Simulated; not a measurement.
# LaBr3: structure and electronic properties

Aim: for LaBr3, relax cell and atoms and see whether it has a gap, which orbitals make up the states near it and how charge is shared.

Computed with an electronic-structure code (DFT LDA, scalar-relativistic, plane waves, PAW, unless a step's input says otherwise).

**What was measured.**

From a printed reference work, data compilation, for a bulk crystal of LaBr3: lattice constant a 7.967 Å; lattice constant c 4.51 Å.

The runs below are set against these values where they give the same quantity.

## 1. Starting point

It takes space group P6_3/m (No. 176, hexagonal). The conventional cell has a = 7.965 Å, b = 7.965 Å, c = 4.512 Å, α = 90.00°, β = 90.00°, γ = 120.00°. La (site symmetry -6) has 9 Br at 3.09 to 3.16 Å in its first shell of neighbours. Br (site symmetry m) has 3 La at 3.09 to 3.16 Å in its first shell of neighbours.

As a file:

```cif
data_structure
_symmetry_space_group_name_H-M 'P6_3/m'
_symmetry_Int_Tables_number 176
_cell_length_a 7.9648
_cell_length_b 7.9648
_cell_length_c 4.5119
_cell_angle_alpha 90.000
_cell_angle_beta 90.000
_cell_angle_gamma 120.000
_cell_volume 247.88
loop_
_atom_site_label
_atom_site_type_symbol
_atom_site_symmetry_multiplicity
_atom_site_Wyckoff_symbol
_atom_site_fract_x
_atom_site_fract_y
_atom_site_fract_z
_atom_site_occupancy
La1 La 2 c 0.33333 0.66667 0.25000 1
Br1 Br 6 h 0.38506 0.29878 0.25000 1
```

The structure comes from the Crystallography Open Database.

## 2. Quick check of gap, pressure and forces

File input.yaml:

```yaml
crystal:
  lattice:
    - [7.9648, 0.0, 0.0]
    - [-3.9824, 6.8977191361, 0.0]
    - [0.0, 0.0, 4.5119]
  atoms:
    - { symbol: La, position: [0.3333333333, 0.6666666667, 0.25] }
    - { symbol: La, position: [0.6666666667, 0.3333333333, 0.75] }
    - { symbol: Br, position: [0.38506, 0.29878, 0.25] }
    - { symbol: Br, position: [0.08628, 0.38506, 0.75] }
    - { symbol: Br, position: [0.70122, 0.08628, 0.25] }
    - { symbol: Br, position: [0.61494, 0.70122, 0.75] }
    - { symbol: Br, position: [0.91372, 0.61494, 0.25] }
    - { symbol: Br, position: [0.29878, 0.91372, 0.75] }
basis:
  ecutwfc: 420
kpoints:
  mp_grid: { grid: [3, 3, 4] }
hamiltonian:
  xc: lda
scf:
  occupations: { method: gaussian, width: 0.1 }
output:
  forces: true
  stress: true
  eigenvalues: true
```

On the command line:

```console
dft run input.yaml --threads 4 --pin off --max-ram 10240MiB --backend cpu --events-out ev --progress --plain --runs-dir out
```

The program printed:

```text
[... 32 lines left out ...]
SCF 1 converged in 7 iterations: F = -28331.620665 eV  dr2 = 2.13e-8
SCF converged after 7 iterations
Free energy (F): -28331.620665 eV
Harris-Foulkes:  -28331.620665 eV  (|F-HF|=6.81e-9)
Internal energy: -28331.620665 eV  (E = F + TS)
E sigma→0 (E₀):  -28331.620665 eV
Fermi energy:    5.806556 eV
--- Per-component energies (eV) ---
  E_band       = -249.202957
  E_kinetic    = 1183.805755
  E_local      = -2388.020860  (includes V_loc(G=0)·N_el)
  E_nonlocal   = 631.379593
  E_hartree    = 728.897313
  E_xc         = -1844.715363
  E_vxc        = -924.742943  (∫ρ·V_xc dr)
  E_paw        = -23453.667061  (= ΣΔE_a)
  E_vpaw       = -209.422684  (= ΣTr[D̂ρ^β])
  E_aug_tail   = -0.000002  (compensation charges beyond the density's cutoff)
  E_ewald      = -3191.184540
  E_core_change = 1.884500  (= ΣΔE_core)
  E_smearing   = -0.000000  (= −TS)
  E_closure    = -0.000000  (closes the sum)
  Σ components = -28331.620665   (vs F -28331.620665, Δ=0.00e0)
--- Forces (eV/Å), atoms counted from 1 ---
  atom   1  La     0.00000000     0.00000000     0.00000000
  atom   2  La    -0.00000000     0.00000000    -0.00000000
  atom   3  Br     0.12440358     0.15000342     0.00000000
  atom   4  Br    -0.06770498     0.18273837     0.00000000
  atom   5  Br    -0.19210856     0.03273495     0.00000000
  atom   6  Br    -0.12440358    -0.15000342    -0.00000000
  atom   7  Br     0.06770498    -0.18273837    -0.00000000
  atom   8  Br     0.19210856    -0.03273495    -0.00000000
  max |Σ_I F_I| component: 4.86e-17 eV/Å
--- Stress (GPa, compression-positive) ---
       -2.618536       0.000000       0.000000
       -0.000000      -2.618536      -0.000000
        0.000000      -0.000000      -3.054478
  P = ⅓ Tr σ = -2.7638 GPa (-27.638 kbar)
--- Band table (eV; the first three rows and the last of 9) ---
  k-point 0: bands = ["-27.1699", "-27.1636", "-11.1890", "-11.1890", "-10.9427", "-10.9427", "-10.7704", "-10.7408", "-9.6482", "-8.7996", "-8.7996", "-8.7953", "-8.5254", "-8.5254", "1.0564", "1.3687", "1.7377", "1.7377", "2.2334", "2.3483", "2.3483", "2.5283", "2.5283", "2.6667", "2.6667", "2.8503", "3.3487", "3.3487", "3.7327", "4.2336", "4.3229", "4.3229", "7.3149", "7.3709", "7.3709", "7.3890", "7.4507", "7.4888", "7.4888", "7.4964"]
  k-point 1: bands = ["-27.1644", "-27.1599", "-11.0920", "-11.0763", "-11.0763", "-11.0604", "-10.8869", "-10.8869", "-9.1737", "-8.8817", "-8.8817", "-8.6748", "-8.6748", "-8.5977", "1.1899", "1.5593", "1.5593", "1.6935", "1.6935", "1.8027", "2.3627", "2.5701", "2.5701", "2.7965", "3.4017", "3.4017", "3.4347", "3.4854", "3.4854", "3.6265", "3.9738", "3.9738", "7.3011", "7.3338", "7.4347", "7.4347", "7.4400", "7.4400", "7.4563", "7.4757"]
  k-point 2: bands = ["-27.1576", "-27.1576", "-11.3125", "-11.3125", "-10.8891", "-10.8891", "-10.8891", "-10.8891", "-8.9026", "-8.9026", "-8.9026", "-8.9026", "-8.6360", "-8.6360", "1.4367", "1.4367", "1.4367", "1.4367", "1.7455", "1.7455", "2.6239", "2.6239", "2.9676", "2.9676", "2.9676", "2.9676", "3.2157", "3.2157", "3.7555", "3.7555", "3.7555", "3.7555", "7.2904", "7.2904", "7.4522", "7.4522", "7.4522", "7.4522", "7.4611", "7.4611"]
  k-point 8: bands = ["-27.1576", "-27.1576", "-11.3568", "-11.3568", "-10.8952", "-10.8952", "-10.8198", "-10.8198", "-9.0144", "-9.0144", "-8.9044", "-8.9044", "-8.5281", "-8.5281", "1.0388", "1.0388", "1.4439", "1.4439", "1.7807", "1.7807", "2.6911", "2.6911", "2.7828", "2.7828", "3.0877", "3.0877", "3.4202", "3.4202", "3.9374", "3.9374", "3.9465", "3.9465", "7.3432", "7.3432", "7.4067", "7.4067", "7.4352", "7.4352", "7.4556", "7.4556"]
```

Wall time 3.2 s (4 threads of Arm Neoverse N1, shared host); peak memory 0.59 GiB.

The probe gives pressure -2.8 GPa, largest force 0.19 eV/Å, gap on this mesh 2.97 eV. By this gap the next run takes a mesh of 6×6×6 and a smearing of 0.02 eV.

(Part 1 of 3 ends here.)
